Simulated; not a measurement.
**V2O5: structure and electronic properties**

This session takes V2O5 and sets out to find the equilibrium cell, compute bands, density of states and charges and get the carriers' masses.

Computed with an electronic-structure code (DFT PBE+D3(BJ), scalar-relativistic, plane waves, PAW, unless a step's input says otherwise).

**The experiment to reproduce.**

Vanadium pentoxide, V₂O₅ (α phase, orthorhombic, Pmmn)

α-V₂O₅ is a layered oxide with its layers normal to c in the standard setting of Pmmn. A compiled structure determination gives a short vanadyl bond of 1.585 Å, two equal bonds of 1.876 Å and one of 2.021 Å to the chain oxygens, and a long contact of 2.785 Å across the gap between layers [13]. Scanning tunnelling microscopy of V₂O₅(001)-type islands, grown on a V₆O₁₃-like base layer on graphite, shows a rectangular surface cell with a long side of 11.5 Å [12]. Electron microscopy of a commercial powder electrode gives a (200) plane spacing of 5.77 Å [14], which is half the a axis and not the distance between layers.

Reference works give a density of 3.36 g/cm³ at 20 °C [2], a formation enthalpy of −1551.3 kJ/mol at 298 K [3], a standard entropy of 130.5 ± 0.4 J/(K mol) [1] and a heat capacity Cp of 30.51 cal/(K mol) at 298.15 K [7]. The compiled ⁵¹V quadrupole coupling e²Qq is 0.86 MHz at 77 K, with an asymmetry parameter of 10 % [4].

Picosecond acoustics on a (001)-textured film gives an estimated longitudinal modulus of 24 GPa along the film normal [9].

Diffuse reflectance of calcined powders, read as a direct gap from a plot of [F(R)hν]², gives 2.08, 2.11 and 2.15 eV at room temperature for hydrothermal synthesis at 100, 180 and 200 °C; the rise is explained there by a Burstein–Moss shift [5]. The usual optical gap of V₂O₅ is near 2.3 eV. Electron–hole attraction places such an optical gap below the quasiparticle gap.

In polarised X-ray absorption at the O 1s edge of a cleaved crystal, with the electric field in the layer plane, the two prominent peaks lie about 2.5 eV apart [8]. Photoemission from sol-gel nanorod powders puts V 2p₃/₂ at 517.2 eV and O 1s at 530.2 eV, with C 1s set at 284.5 eV [11]. Their separation of 13.0 eV does not depend on that calibration.

Raman lines of spray-deposited films on coated glass include 279, 298, 525 and 697 cm⁻¹, the last assigned to antiphase V–O–V stretching, and, after annealing, 405, 484 and 993 cm⁻¹ [6]. The 993 cm⁻¹ line is assigned to V=O stretching and described as strongly shifted upwards by compressive stress [6], yet it lies close to the usual position for bulk V₂O₅. Infrared bands characteristic of V₂O₅, followed in mixtures milled with NaBH₄, lie at 482, 621, 838 and 1018 cm⁻¹, with a barely visible one at 514 cm⁻¹; those at 621 and 838 cm⁻¹ shift with milling time [10].

During lithium insertion into a film, the discharge plateaus after the first cycle lie at 3.2, 3.0 and 2.1 V against Li/Li⁺; those of the first lithiation are lower, which is ascribed to a large overpotential [9]. These are voltages under current, not equilibrium values.

Sources

[1] a printed reference work, on thermochemical data of vanadium and tungsten compounds
[2] a printed reference work, on melting points and densities of metallurgical oxides
[3] a printed reference work, on thermochemical data of elements and inorganic compounds
[4] a printed reference work, on nuclear quadrupole resonance data for vanadium and niobium
[5] "Impact of reaction temperatures on the particle size of V2O5 synthesized by facile hydrothermal technique and their auspicious photocatalytic performance in dye degradation" (2022, arXiv:2205.04046)
[6] "Annealing Effect on the Properties of Electrochromic V2O5 Thin Films Grown by Spray Deposition Technique" (2020, doi:10.3390/nano10122397)
[7] a printed reference work, on thermochemical properties of inorganic compounds and elements
[8] "Angular Dependent Soft X-ray Absorption Spectroscopy of V2O5 and V6O13" (1994, arXiv:cond-mat/9409096)
[9] "Thermal conductivity of intercalation, conversion, and alloying lithium-ion battery electrode materials as function of their state of charge" (2021, arXiv:2106.16040)
[10] "Effect of vanadium catalysts on hydrogen evolution from NaBH4" (2022, arXiv:2201.08121)
[11] "Vanadium oxide nanorods as an electrode material for solid state supercapacitor" (2022, doi:10.1038/s41598-022-25707-z)
[12] "Growth and Characterization of Ultrathin Vanadium Oxide Films on HOPG" (2022, doi:10.3390/nano12183134)
[13] a printed reference work, on bond valence and coordination in layered oxides
[14] "Unveiling Intercalation Chemistry via Interference‐Free Characterization Toward Advanced Aqueous Zinc/Vanadium Pentoxide Batteries" (2024, doi:10.1002/advs.202405134)

The values used for the comparison:

From “Impact of reaction temperatures on the particle size of V2O5 synthesized by facile hydrothermal technique and their auspicious photocatalytic performance in dye degradation”, 2022, arxiv:2205.04046, for a powder of V2O5 at 300 K: band gap 2.15 eV (direct).

The results are compared with them further down.

### 1 The system as given

The structure is orthorhombic, space group Pmmn (No. 59). The conventional cell has a = 3.564 Å, b = 11.512 Å, c = 4.368 Å, α = 90.00°, β = 90.00°, γ = 90.00°. V (site symmetry m) is surrounded by 5 O at 1.58 to 2.02 Å. O (site symmetry m) is surrounded by 1 V at 1.58 Å. Around O (site symmetry m) lie 3 V at 1.88 to 2.02 Å. O (site symmetry mm2) is surrounded by 2 V at 1.78 Å.

Coordinates:

```
CELL_PARAMETERS angstrom
3.56400 0.00000 0.00000
0.00000 11.51200 0.00000
0.00000 0.00000 4.36800
ATOMIC_POSITIONS crystal
V 0.00000 0.85118 0.10830
V 0.00000 0.14882 0.10830
V 0.50000 0.35118 0.89170
V 0.50000 0.64882 0.89170
O 0.00000 0.85430 0.46900
O 0.00000 0.14570 0.46900
O 0.50000 0.35430 0.53100
O 0.50000 0.64570 0.53100
O 0.00000 0.68110 0.99700
O 0.00000 0.31890 0.99700
O 0.50000 0.18110 0.00300
O 0.50000 0.81890 0.00300
O 0.00000 0.00000 0.99900
O 0.50000 0.50000 0.00100
```

The structure comes from the Crystallography Open Database.

### 2 Probe: one point at the start

input.yaml

```yaml
crystal:
  lattice:
    - [3.564, 0.0, 0.0]
    - [0.0, 11.512, 0.0]
    - [0.0, 0.0, 4.368]
  atoms:
    - { symbol: V, position: [0.0, 0.85118, 0.1083] }
    - { symbol: V, position: [0.0, 0.14882, 0.1083] }
    - { symbol: V, position: [0.5, 0.35118, 0.8917] }
    - { symbol: V, position: [0.5, 0.64882, 0.8917] }
    - { symbol: O, position: [0.0, 0.8543, 0.469] }
    - { symbol: O, position: [0.0, 0.1457, 0.469] }
    - { symbol: O, position: [0.5, 0.3543, 0.531] }
    - { symbol: O, position: [0.5, 0.6457, 0.531] }
    - { symbol: O, position: [0.0, 0.6811, 0.997] }
    - { symbol: O, position: [0.0, 0.3189, 0.997] }
    - { symbol: O, position: [0.5, 0.1811, 0.003] }
    - { symbol: O, position: [0.5, 0.8189, 0.003] }
    - { symbol: O, position: [0.0, 0.0, 0.999] }
    - { symbol: O, position: [0.5, 0.5, 0.001] }
basis:
  ecutwfc: 420
kpoints:
  mp_grid: { grid: [6, 2, 4] }
hamiltonian:
  xc: pbe
  dispersion: d3bj
scf:
  occupations: { method: gaussian, width: 0.1 }
output:
  forces: true
  stress: true
  eigenvalues: true
```

Launch:

```bash
> dft run input.yaml --threads 4 --pin off --max-ram 10240MiB --backend cpu --events-out ev --progress --plain --runs-dir out
```

Log, cut to the lines that bear on the results:

```text
[...]
SCF converged after 10 iterations
Free energy (F): -17333.557126 eV
[...]
E sigma→0 (E₀):  -17333.557126 eV
Fermi energy:    5.134346 eV
[...]
--- Forces (eV/Å), atoms counted from 1 ---
  atom   1  V      0.00000000     0.12840509    -0.20633228
  atom   2  V      0.00000000    -0.12840509    -0.20633228
  atom   3  V      0.00000000     0.12840509     0.20633228
  atom   4  V      0.00000000    -0.12840509     0.20633228
  atom   5  O      0.00000000     0.02756877     0.43301523
  atom   6  O      0.00000000    -0.02756877     0.43301523
  atom   7  O      0.00000000     0.02756877    -0.43301523
  atom   8  O      0.00000000    -0.02756877    -0.43301523
[...]
--- Stress (GPa, compression-positive) ---
        0.774628       0.000000       0.000000
        0.000000       1.846362       0.000000
        0.000000       0.000000       2.966141
  P = ⅓ Tr σ = 1.8624 GPa (18.624 kbar)
--- Band table (eV; the first three rows and the last of 24) ---
[...]
```

Run time: 6.2 s. Hardware: 4 threads of Arm Neoverse V1, shared host; peak memory 0.7 GiB.

The probe gives pressure 1.9 GPa, largest force 0.43 eV/Å, gap on this mesh 1.83 eV. By this gap the next run takes a mesh of 8×4×6 and a smearing of 0.02 eV.

(Continued in part 2 of 4.)
